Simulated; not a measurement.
# AlNi: relaxing cell and atoms

Aim: for AlNi, one run (relaxing cell and atoms).

Computed with an electronic-structure code (DFT LDA, scalar-relativistic, plane waves, PAW, unless a step's input says otherwise).

**Experimental background.**

The values below are compiled ones for bulk nickel aluminide in the ordered CsCl-type (B2) structure, space group Pm-3m. This phase exists over a range of several atomic per cent about the equiatomic composition, and its cell size and density vary with the nickel content, so the figures are not fine tests of a calculation on stoichiometric NiAl.

Measurements of the cubic cell give a = 2.881 Å [5] and, to fewer figures, 2.88 Å [6]. A third value, 2.865 Å [4], is old and clearly too small for stoichiometric NiAl; 2.881 Å also lies slightly below the modern stoichiometric value.

Density determinations give 5.85 g/cm³ [3], 5.86 g/cm³ [7] and 5.9 g/cm³ [8]. An ideal stoichiometric crystal with the usual cell would have a density of about 5.9 g/cm³.

Elastic measurements give a Young's modulus of 184 GPa at room temperature [2], and the same figure is listed for 20 °C [3]; the two entries may go back to one measurement. An elastic modulus of 293 GPa [1] is unusual, being about half as large again as the accepted polycrystalline value of roughly 190 GPa. Single crystals of NiAl are strongly anisotropic, so a calculated modulus should be averaged over orientations before it is compared with 184 GPa. Thermal softening places the room-temperature modulus somewhat below that of the static lattice.

Sources

[1] a printed reference work, on brazing of ceramics and intermetallic compounds
[2] a printed reference work, on mechanical alloying synthesis of intermetallic compounds
[3] a printed reference work, on stiffness and oxidation resistance of intermetallic compounds
[4] a printed reference work, on lattice parameters of common binary compounds
[5] a printed reference work, on crystal structures of wurtzite, nickel arsenide, caesium chloride compounds
[6] a printed reference work, on crystal lattice parameters listed by structure type
[7] a printed reference work, on refractory metal alloys and structural intermetallic compounds
[8] a printed reference work, on intermetallics and metal matrix composite materials

The values used for the comparison:

A printed reference work (data compilation) reports, for a bulk crystal of AlNi: lattice constant a 2.88 Å.

The runs below try to reproduce these values; the comparison stands at the end.

## (1) The structure to begin with

The structure is cubic, space group Pm-3m (No. 221). The conventional cell has a = 2.881 Å, b = 2.881 Å, c = 2.881 Å, α = 90.00°, β = 90.00°, γ = 90.00°. Around Al (site symmetry m-3m) lie 8 Ni at 2.50 Å. Ni (site symmetry m-3m) is surrounded by 8 Al at 2.50 Å.

Structure file:

```xyz
2
Lattice="2.8810 0.0000 0.0000 0.0000 2.8810 0.0000 0.0000 0.0000 2.8810" Properties=species:S:1:pos:R:3 pbc="T T T"
Al    0.0000    0.0000    0.0000
Ni    1.4405    1.4405    1.4405
```

The structure comes from the Crystallography Open Database.

## (2) Relaxing cell and atoms: AlNi, no spin

The input, input.yaml:

```yaml
crystal:
  lattice:
    - [2.881, 0.0, 0.0]
    - [0.0, 2.881, 0.0]
    - [0.0, 0.0, 2.881]
  atoms:
    - { symbol: Al, position: [0.0, 0.0, 0.0] }
    - { symbol: Ni, position: [0.5, 0.5, 0.5] }
scf:
  occupations: { method: methfessel_paxton, width: 0.1 }
output:
  forces: true
  stress: true
  eigenvalues: true
  write_density: true
  write_potential: true
  elf: true
  volumetric_format: npy
kpoints:
  mp_grid: { grid: [16, 16, 16] }
hamiltonian:
  xc: lda
relax:
  f_tol: 0.01
  adjacent_minimum: "off"
  cell: { stress_tol: 0.05 }
```

Run with:

```
$ dft run input.yaml --threads 1 --pin off --max-ram 3072MiB --backend cpu --events-out ev --progress --plain --runs-dir out
```

The program printed:

```text
Warning: RAYON_NUM_THREADS=1 ignored (pool sized by the plan → 1); use --threads N
Engine: dft, aarch64-unknown-linux-gnu
Pseudopotentials: kind: paw
Pseudopotential: Al, paw, valence charge 3, recommended cutoff 420 eV (normal), Al.paw
Pseudopotential: Ni, paw, valence charge 18, recommended cutoff 420 eV (normal), Ni.paw
Functional definition: SPW92
  exchange = slater_x
  correlation = pw_c
Crystal: 2 atoms, lattice volume = 23.913 Å³
Basis set: ecut = 420 eV, 461 PW (Γ)
Bands: 15, of which v1, the nominal top of the filled ones, is band 11 counted from 1 (10 counted from 0)
Symmetry: 48 space group operations
Space group: Pm-3m (ITA 221), of the structure as read, at distance tolerance 2.9e-5 Å
k-points: 165 of 4096
Non-local potential: Al, projectors of the file, l = 0: 2, l = 1: 2, l = 2: 1
Non-local potential: Ni, projectors of the file, l = 0: 3, l = 1: 2, l = 2: 3, l = 3: 1
PAW form: soft (Blöchl's): semilocal exchange-correlation on the pseudo side does not see the compensation charge
PAW frozen core: Al, regenerated for the run's functional, and the local potential with it (the file was generated under x = pbe(κ = 0.804, μ = 0.2195149727645171), c = pbe(β = 0.06672455060314922))
PAW frozen core: Ni, regenerated for the run's functional, and the local potential with it (the file was generated under x = pbe(κ = 0.804, μ = 0.2195149727645171), c = pbe(β = 0.06672455060314922))
PAW one-centre angular grid: Al, 110 points (default); XC on 64 Gauss nodes
PAW one-centre angular grid: Ni, 590 points (default); XC on 64 Gauss nodes
Initial density: superposition of atomic densities (neutral atoms: chi_scale 0, normalization atom), corrected by the library's trained network
Initial wavefunctions: pseudopotential atomic-orbital guess
Functional: x = slater, c = lda
SCF iter   1: F=—  HF=-6287.634585 eV  |F-HF|=—  |Δ(HF+E_count)|=         —  Δρ=1.34e-2  dr2=1.75e-2  ethr=1.77e-3  ⟨swp⟩=4.7  Hψ=11291  notcnv=0
preconditioner: auto → none  [metal: Δε(μ)=0.032 eV  Ē_g=9.602 eV  σ=0.100 eV  W_gap=0.26  n_scr=6 (ndim 8)  ℏωp=27.4 eV  f_vac=0.000  D(μ)=0.89/eV (n_scr^D=6)  sad-step TF]
SCF iter   2: F=—  HF=-6287.631306 eV  |F-HF|=—  |Δ(HF+E_count)|=   3.28e-3  S|Δr|=    0.00e0  Δρ=3.07e-3  dr2=8.83e-4  ethr=8.35e-5  ⟨swp⟩=3.0  Hψ=5279  notcnv=0  defer=33
SCF iter   3: F=—  HF=-6287.631162 eV  |F-HF|=—  |Δ(HF+E_count)|=   1.44e-4  S|Δr|=    0.00e0  Δρ=9.42e-4  dr2=1.35e-4  ethr=4.21e-6  ⟨swp⟩=1.0  Hψ=2425  notcnv=0  defer=33
SCF iter   4: F=—  HF=-6287.631134 eV  |F-HF|=—  |Δ(HF+E_count)|=   2.79e-5  S|Δr|=    0.00e0  Δρ=7.71e-5  dr2=1.34e-6  ethr=6.41e-7  ⟨swp⟩=1.0  Hψ=2431  notcnv=0  defer=33
SCF iter   5: F=—  HF=-6287.631145 eV  |F-HF|=—  |Δ(HF+E_count)|=   1.16e-5  S|Δr|=    0.00e0  Δρ=6.09e-6  dr2=3.90e-9  ethr=4.76e-10  ⟨swp⟩=9.6  Hψ=17831  notcnv=0
SCF iter   6: F=-6287.631145 eV  HF=-6287.631145 eV  |F-HF|=4.37e-11  |Δ(HF+E_count)|=  2.02e-10  S|Δr|=    0.00e0  Δρ=6.09e-7  dr2=4.32e-11  ethr=1.86e-11  ⟨swp⟩=4.9  Hψ=12032  notcnv=0
SCF 1 converged in 6 iterations: F = -6287.631145 eV  dr2 = 4.32e-11
relax step   1: F+E_penalty+E_count = -6287.63114541 eV  Δ(F+E_penalty+E_count) = +0.000e0 eV  max|allowed force component| = 5.351e-29 eV/Å  Δτ_max = 0.0000 Å  P = -8.510 GPa  Ω = 23.913 Å³  (6 SCF iters, dr2 threshold 1.00e-7 eV, accepted)
Crystal: 2 atoms, lattice volume = 23.172 Å³
Initial density: handed on by an earlier stage of this run
Initial wavefunctions: those handed on with the density
iter 1 solved again at ethr=1.44e-5 eV; its pass at ethr=3.10e-3 eV (dr2=3.02e-3 eV) is discarded
SCF iter   1: F=—  HF=-6287.660346 eV  |F-HF|=—  |Δ(HF+E_count)|=         —  Δρ=4.50e-3  dr2=2.93e-3  ethr=1.44e-5  ⟨swp⟩=1.1  Hψ=14450  notcnv=0
preconditioner: auto → none  [metal: Δε(μ)=0.011 eV  Ē_g=9.882 eV  σ=0.100 eV  W_gap=0.09  n_scr=6 (ndim 8)  ℏωp=27.8 eV  f_vac=0.000  D(μ)=0.86/eV (n_scr^D=6)]
SCF iter   2: F=—  HF=-6287.659725 eV  |F-HF|=—  |Δ(HF+E_count)|=   6.21e-4  S|Δr|=    0.00e0  Δρ=6.70e-4  dr2=7.86e-5  ethr=1.39e-5  ⟨swp⟩=1.3  Hψ=2699  notcnv=0
SCF iter   3: F=—  HF=-6287.659648 eV  |F-HF|=—  |Δ(HF+E_count)|=   7.69e-5  S|Δr|=    0.00e0  Δρ=1.75e-4  dr2=4.96e-6  ethr=3.74e-7  ⟨swp⟩=2.2  Hψ=3551  notcnv=0
SCF iter   4: F=—  HF=-6287.659642 eV  |F-HF|=—  |Δ(HF+E_count)|=   6.19e-6  S|Δr|=    0.00e0  Δρ=5.05e-5  dr2=3.38e-7  ethr=2.36e-8  ⟨swp⟩=2.5  Hψ=4092  notcnv=0
SCF iter   5: F=-6287.659642 eV  HF=-6287.659642 eV  |F-HF|=5.00e-11  |Δ(HF+E_count)|=   6.35e-8  S|Δr|=    0.00e0  Δρ=1.18e-6  dr2=1.95e-10  ethr=9.52e-10  ⟨swp⟩=8.1  Hψ=15910  notcnv=0
SCF 2 converged in 5 iterations: F = -6287.659642 eV  dr2 = 1.95e-10
relax step   2: F+E_penalty+E_count = -6287.65964152 eV  Δ(F+E_penalty+E_count) = -2.850e-2 eV  max|allowed force component| = 4.289e-30 eV/Å  Δτ_max = 0.0000 Å  P = -3.482 GPa  Ω = 23.172 Å³  energy of the carried Pulay correction = +4.304e-4 eV  (5 SCF iters, dr2 threshold 2.00e-7 eV, accepted)
Crystal: 2 atoms, lattice volume = 22.685 Å³
iter 1 solved again at ethr=7.85e-6 eV; its pass at ethr=3.10e-3 eV (dr2=1.65e-3 eV) is discarded
SCF iter   1: F=—  HF=-6287.665173 eV  |F-HF|=—  |Δ(HF+E_count)|=         —  Δρ=3.15e-3  dr2=1.42e-3  ethr=7.85e-6  ⟨swp⟩=1.1  Hψ=14757  notcnv=0
preconditioner: auto → none  [metal: Δε(μ)=0.014 eV  Ē_g=10.062 eV  σ=0.100 eV  W_gap=0.12  n_scr=6 (ndim 8)  ℏωp=28.1 eV  f_vac=0.000  D(μ)=0.85/eV (n_scr^D=6)]
SCF iter   2: F=—  HF=-6287.664870 eV  |F-HF|=—  |Δ(HF+E_count)|=   3.03e-4  S|Δr|=    0.00e0  Δρ=4.69e-4  dr2=3.83e-5  ethr=6.76e-6  ⟨swp⟩=1.3  Hψ=2672  notcnv=0
SCF iter   3: F=—  HF=-6287.664835 eV  |F-HF|=—  |Δ(HF+E_count)|=   3.43e-5  S|Δr|=    0.00e0  Δρ=1.22e-4  dr2=2.42e-6  ethr=1.82e-7  ⟨swp⟩=2.3  Hψ=3617  notcnv=0
SCF iter   4: F=-6287.664832 eV  HF=-6287.664832 eV  |F-HF|=1.05e-7  |Δ(HF+E_count)|=   2.95e-6  S|Δr|=    0.00e0  Δρ=3.71e-5  dr2=1.75e-7  ethr=9.52e-10  ⟨swp⟩=9.2  Hψ=17660  notcnv=0
SCF 3 converged in 4 iterations: F = -6287.664832 eV  dr2 = 1.75e-7
  Residual-converged pass: ⟨swp⟩=1.0  Hψ=3137  notcnv=0  max |occ|·‖R‖ = 7.0e-9 eV (tolerance 1.0e-8 eV)  dr2=1.75e-7  dr2_onsite=1.22e-7  max |Δocc| = 3.7e-10
relax step   3: F+E_penalty+E_count = -6287.66483239 eV  Δ(F+E_penalty+E_count) = -5.191e-3 eV  max|allowed force component| = 3.123e-30 eV/Å  Δτ_max = 0.0000 Å  P = +0.328 GPa  Ω = 22.685 Å³  energy of the carried Pulay correction = +7.205e-4 eV  (4 SCF iters, dr2 threshold 2.00e-7 eV, accepted)
Crystal: 2 atoms, lattice volume = 22.725 Å³
iter 1 solved again at ethr=5.46e-8 eV; its pass at ethr=3.10e-3 eV (dr2=1.15e-5 eV) is discarded
SCF iter   1: F=—  HF=-6287.664851 eV  |F-HF|=—  |Δ(HF+E_count)|=         —  Δρ=2.99e-4  dr2=1.27e-5  ethr=5.46e-8  ⟨swp⟩=2.0  Hψ=14063  notcnv=0
preconditioner: auto → none  [metal: Δε(μ)=0.014 eV  Ē_g=10.057 eV  σ=0.100 eV  W_gap=0.12  n_scr=6 (ndim 8)  ℏωp=28.1 eV  f_vac=0.000  D(μ)=0.84/eV (n_scr^D=6)]
SCF iter   2: F=—  HF=-6287.664849 eV  |F-HF|=—  |Δ(HF+E_count)|=   2.20e-6  S|Δr|=    0.00e0  Δρ=4.82e-5  dr2=4.08e-7  ethr=5.46e-8  ⟨swp⟩=1.3  Hψ=2671  notcnv=0
SCF iter   3: F=-6287.664849 eV  HF=-6287.664849 eV  |F-HF|=1.96e-8  |Δ(HF+E_count)|=   2.12e-7  S|Δr|=    0.00e0  Δρ=8.89e-6  dr2=1.34e-8  ethr=9.52e-10  ⟨swp⟩=8.5  Hψ=15744  notcnv=0
SCF 4 converged in 3 iterations: F = -6287.664849 eV  dr2 = 1.34e-8
relax step   4: F+E_penalty+E_count = -6287.66484890 eV  Δ(F+E_penalty+E_count) = -1.651e-5 eV  max|allowed force component| = 2.252e-30 eV/Å  Δτ_max = 0.0000 Å  P = -0.000 GPa  Ω = 22.725 Å³  energy of the carried Pulay correction = +6.965e-4 eV  (3 SCF iters, dr2 threshold 2.00e-7 eV, accepted)
Initial wavefunctions: pseudopotential atomic-orbital guess (no wavefunctions were taken with the density)
iter 1 solved again at ethr=2.01e-8 eV; its pass at ethr=3.10e-3 eV (dr2=4.23e-6 eV) is discarded
SCF iter   1: F=—  HF=-6287.664288 eV  |F-HF|=—  |Δ(HF+E_count)|=         —  Δρ=1.12e-4  dr2=7.71e-7  ethr=2.01e-8  ⟨swp⟩=3.0  Hψ=18989  notcnv=0
preconditioner: auto → none  [metal: Δε(μ)=0.014 eV  Ē_g=10.056 eV  σ=0.100 eV  W_gap=0.12  n_scr=6 (ndim 8)  ℏωp=28.1 eV  f_vac=0.000  D(μ)=0.84/eV (n_scr^D=6)]
SCF iter   2: F=—  HF=-6287.664294 eV  |F-HF|=—  |Δ(HF+E_count)|=   6.26e-6  S|Δr|=    0.00e0  Δρ=6.02e-5  dr2=2.27e-7  ethr=3.67e-9  ⟨swp⟩=1.0  Hψ=2475  notcnv=0
SCF iter   3: F=—  HF=-6287.664294 eV  |F-HF|=—  |Δ(HF+E_count)|=   5.06e-8  S|Δr|=    0.00e0  Δρ=7.01e-6  dr2=6.33e-9  ethr=1.08e-9  ⟨swp⟩=1.0  Hψ=2475  notcnv=0
SCF iter   4: F=—  HF=-6287.664294 eV  |F-HF|=—  |Δ(HF+E_count)|=   1.25e-9  S|Δr|=    0.00e0  Δρ=6.67e-7  dr2=1.07e-10  ethr=3.01e-11  ⟨swp⟩=2.1  Hψ=3277  notcnv=0
SCF iter   5: F=-6287.664294 eV  HF=-6287.664294 eV  |F-HF|=5.46e-12  |Δ(HF+E_count)|=  1.82e-12  S|Δr|=    0.00e0  Δρ=1.29e-7  dr2=2.71e-12  ethr=1.00e-12  ⟨swp⟩=5.5  Hψ=10436  notcnv=0
SCF 5 converged in 5 iterations: F = -6287.664294 eV  dr2 = 2.71e-12
relax step   5: F+E_penalty+E_count = -6287.66429409 eV  Δ(F+E_penalty+E_count) = +5.548e-4 eV  max|allowed force component| = 5.276e-30 eV/Å  Δτ_max = 0.0000 Å  P = -0.035 GPa  Ω = 22.725 Å³  stress off target by 3.52e-2 GPa  SCF on the basis re-selected at this cell (its energy is not comparable with the rows above)  (5 SCF iters)
basis re-selected at this cell: Δ(F+E_penalty+E_count) = +5.548e-4 eV, ΔP = -0.035 GPa vs the last step (what re-selecting the basis moved, of the pressure what is left beyond the Pulay correction that the steps carried, after the strain that the cell walked since its last selection, with what the two solves' SCF thresholds leave and, on support functions, any second-order correction that the steps lacked; it is no measure of the basis error at this ecutwfc). This SCF's stress stands 3.52e-2 GPa from its target on what of the cell is left free (relax.cell.stress_tol is 5.00e-2 GPa) and its largest allowed force component is 5.28e-30 eV/Å (relax.f_tol is 1.00e-2 eV/Å): within both
SCF converged after 5 iterations
Stability not checked: this state was not tested for a lower state beside it, because cold or Methfessel-Paxton smearing, or corrected tetrahedra, fill the levels in a way that the test cannot read (fill_not_monotonic; see scf.lower_state_search)
Free energy (F): -6287.664294 eV
Harris-Foulkes:  -6287.664294 eV  (|F-HF|=5.46e-12)
Internal energy: -6287.663851 eV  (E = F + TS)
E sigma→0 (E₀):  -6287.664183 eV
Entropy (-TS):   -0.000443 eV (-0.221 meV/atom)
Fermi energy:    14.540887 eV
--- Per-component energies (eV) ---
  E_band       = -323.894647
  E_kinetic    = 313.921842
  E_local      = -4379.322912  (includes V_loc(G=0)·N_el)
  E_nonlocal   = 651.293593
  E_hartree    = 1883.783187
  E_xc         = -126.596297
  E_vxc        = -142.258450  (∫ρ·V_xc dr)
  E_paw        = -2009.470513  (= ΣΔE_a)
  E_vpaw       = -535.095651  (= ΣTr[D̂ρ^β])
  E_aug_tail   = 0.000416  (compensation charges beyond the density's cutoff)
  E_ewald      = -2621.763005
  E_core_change = 0.489837  (= ΣΔE_core)
  E_smearing   = -0.000443  (= −TS)
  E_closure    = -0.000000  (closes the sum)
  Σ components = -6287.664294   (vs F -6287.664294, Δ=0.00e0)
--- Forces (eV/Å), atoms counted from 1 ---
  atom   1  Al    -0.00000000     0.00000000    -0.00000000
  atom   2  Ni     0.00000000    -0.00000000    -0.00000000
  max |Σ_I F_I| component: 1.05e-29 eV/Å
--- Stress (GPa, compression-positive) ---
       -0.035249       0.000000       0.000000
        0.000000      -0.035249      -0.000000
        0.000000      -0.000000      -0.035249
  P = ⅓ Tr σ = -0.0352 GPa (-0.352 kbar)
--- Band table (eV; the first three rows and the last of 165) ---
  k-point 0: bands = ["-88.0698", "-48.9016", "-48.9016", "-48.9016", "3.0451", "11.0364", "11.0364", "12.8787", "12.8787", "12.8787", "20.2054", "20.2054", "20.2054", "22.8770", "22.8770"]
  k-point 1: bands = ["-88.0697", "-48.9027", "-48.9015", "-48.9015", "3.1197", "11.0329", "11.0546", "12.8447", "12.8447", "12.8824", "19.4013", "20.3039", "20.3039", "22.8775", "23.6103"]
  k-point 2: bands = ["-88.0695", "-48.9059", "-48.9012", "-48.9012", "3.3426", "11.0082", "11.1071", "12.7507", "12.7507", "12.8930", "17.9931", "20.5917", "20.5917", "22.8790", "24.7775"]
  k-point 164: bands = ["-88.0641", "-48.9255", "-48.9255", "-48.9255", "10.1724", "10.1724", "10.1724", "13.4830", "13.4830", "16.4860", "16.4860", "16.4860", "18.5734", "19.2652", "19.2652"]
--- Relaxed structure (4 steps of the walk, 4 accepted, 1 SCFs on fresh bases) ---
  F+E_penalty+E_count = -6287.66429409 eV   max|allowed force component| = 5.276e-30 eV/Å   (the final SCF, on the basis selected at the relaxed cell)
  cell:  # Å, volume = 22.7250 Å³
    - [2.8324860033730053, -1.6851887013388314e-33, 1.2037062152420224e-34]
    - [-1.6851887013388314e-33, 2.8324860033730053, 0.0]
    - [-2.6481536735324493e-34, 0.0, 2.8324860033730053]
  atoms:
    - { symbol: Al, position: [-5.7936108473980235e-34, 2.1168962711649338e-34, -2.2283118643844205e-35] }
    - { symbol: Ni, position: [0.5, 0.5, 0.5] }
```

It took 31 s on 1 thread of Arm Neoverse N1, shared host; peak memory 0.34 GiB.

Relaxation path:

| step | energy from step 1 (eV/cell) | largest force component (eV/Å) | pressure (GPa) | volume (Å³) |
| --- | --- | --- | --- | --- |
| 1 | 0.0000 | 0.0000 | -8.51 | 23.91 |
| 2 | -0.0285 | 0.0000 | -3.48 | 23.17 |
| 3 | -0.0337 | 0.0000 | 0.33 | 22.69 |
| 4 | -0.0337 | 0.0000 | 0.00 | 22.72 |
| 5 | -0.0331 | 0.0000 | -0.04 | 22.72 |

Step 1 is the start. Step 5 repeats the geometry before it on a plane-wave basis chosen anew for that cell, so its energy is not comparable with the rows above.

|  | before | after | change |
| --- | --- | --- | --- |
| a (Å) | 2.881 | 2.832 | -1.7 % |
| b (Å) | 2.881 | 2.832 | -1.7 % |
| c (Å) | 2.881 | 2.832 | -1.7 % |
| volume (Å³/atom) | 11.96 | 11.36 | -5.0 % |
| shortest distance (Å) | 2.495 | 2.453 | -1.7 % |
| space group (0.01 Å) | Pm-3m | Pm-3m | same |

The run keeps the 48 symmetry operations of the start, so it could not have lowered the symmetry.

Density in the ac plane at y = 0.000 (fractional), which holds Al.

Values in e/Å³, 12 rows by 12 columns:
```
0.07 0.08 0.12 0.19 0.24 0.23 0.23 0.23 0.24 0.19 0.12 0.08
0.10 0.12 0.17 0.23 0.25 0.24 0.23 0.24 0.25 0.23 0.17 0.12
0.18 0.19 0.23 0.25 0.25 0.24 0.24 0.24 0.25 0.25 0.23 0.19
0.23 0.24 0.25 0.25 0.25 0.25 0.25 0.25 0.25 0.25 0.25 0.24
0.23 0.23 0.24 0.24 0.25 0.25 0.25 0.25 0.25 0.24 0.24 0.23
0.23 0.23 0.23 0.24 0.25 0.25 0.24 0.25 0.25 0.24 0.23 0.23
0.23 0.23 0.24 0.24 0.25 0.25 0.25 0.25 0.25 0.24 0.24 0.23
0.23 0.24 0.25 0.25 0.25 0.25 0.25 0.25 0.25 0.25 0.25 0.24
0.18 0.19 0.23 0.25 0.25 0.24 0.24 0.24 0.25 0.25 0.23 0.19
0.10 0.12 0.17 0.23 0.25 0.24 0.23 0.24 0.25 0.23 0.17 0.12
0.07 0.08 0.12 0.19 0.24 0.23 0.23 0.23 0.24 0.19 0.12 0.08
0.06 0.07 0.10 0.18 0.23 0.23 0.23 0.23 0.23 0.18 0.10 0.07
```
Columns run along a and rows up along c, over one cell in 12 and 12 even steps from the bottom left corner. Atoms in the plane (fractional): Al at (1.00, 1.00).

ELF in the same plane.

Values, 12 rows by 12 columns:
```
0.07 0.03 0.06 0.26 0.47 0.49 0.49 0.49 0.47 0.26 0.06 0.03
0.03 0.06 0.19 0.40 0.50 0.48 0.47 0.48 0.50 0.40 0.19 0.06
0.20 0.26 0.40 0.49 0.49 0.45 0.43 0.45 0.49 0.49 0.40 0.26
0.44 0.47 0.50 0.49 0.45 0.41 0.39 0.41 0.45 0.49 0.50 0.47
0.49 0.49 0.48 0.45 0.41 0.37 0.35 0.37 0.41 0.45 0.48 0.49
0.49 0.49 0.47 0.43 0.39 0.35 0.34 0.35 0.39 0.43 0.47 0.49
0.49 0.49 0.48 0.45 0.41 0.37 0.35 0.37 0.41 0.45 0.48 0.49
0.44 0.47 0.50 0.49 0.45 0.41 0.39 0.41 0.45 0.49 0.50 0.47
0.20 0.26 0.40 0.49 0.49 0.45 0.43 0.45 0.49 0.49 0.40 0.26
0.03 0.06 0.19 0.40 0.50 0.48 0.47 0.48 0.50 0.40 0.19 0.06
0.07 0.03 0.06 0.26 0.47 0.49 0.49 0.49 0.47 0.26 0.06 0.03
0.12 0.07 0.03 0.20 0.44 0.49 0.49 0.49 0.44 0.20 0.03 0.07
```
Columns run along a and rows up along c, over one cell in 12 and 12 even steps from the bottom left corner. Atoms in the plane (fractional): Al at (1.00, 1.00).

Both are smooth PAW fields of the valence electrons: close to the nuclei they are not physical.

Maxima of ELF outside the ion cores: 0.51 in the shell around Al, 1.0 Å from Al.

## (3) The runs side by side

```
step  volume (Å³/atom)  pressure (GPa)  energy (eV)  gap on the mesh (eV)  time
   2             11.36             0.0    -6287.664                  0.00  31 s
```

| quantity | value |
| --- | --- |
| relaxed cell, step 2 | a = 2.832 Å, b = 2.832 Å, c = 2.832 Å, α = 90.00°, β = 90.00°, γ = 90.00° |

In words: A measured lattice constant a of AlNi is 2.88 Å (a printed reference work (data compilation)); the calculated 2.832 Å misses it by -1.6 %. That is the cell relaxed with LDA, without thermal expansion or zero-point motion. Metallic runs without spin could have a lower magnetic solution.
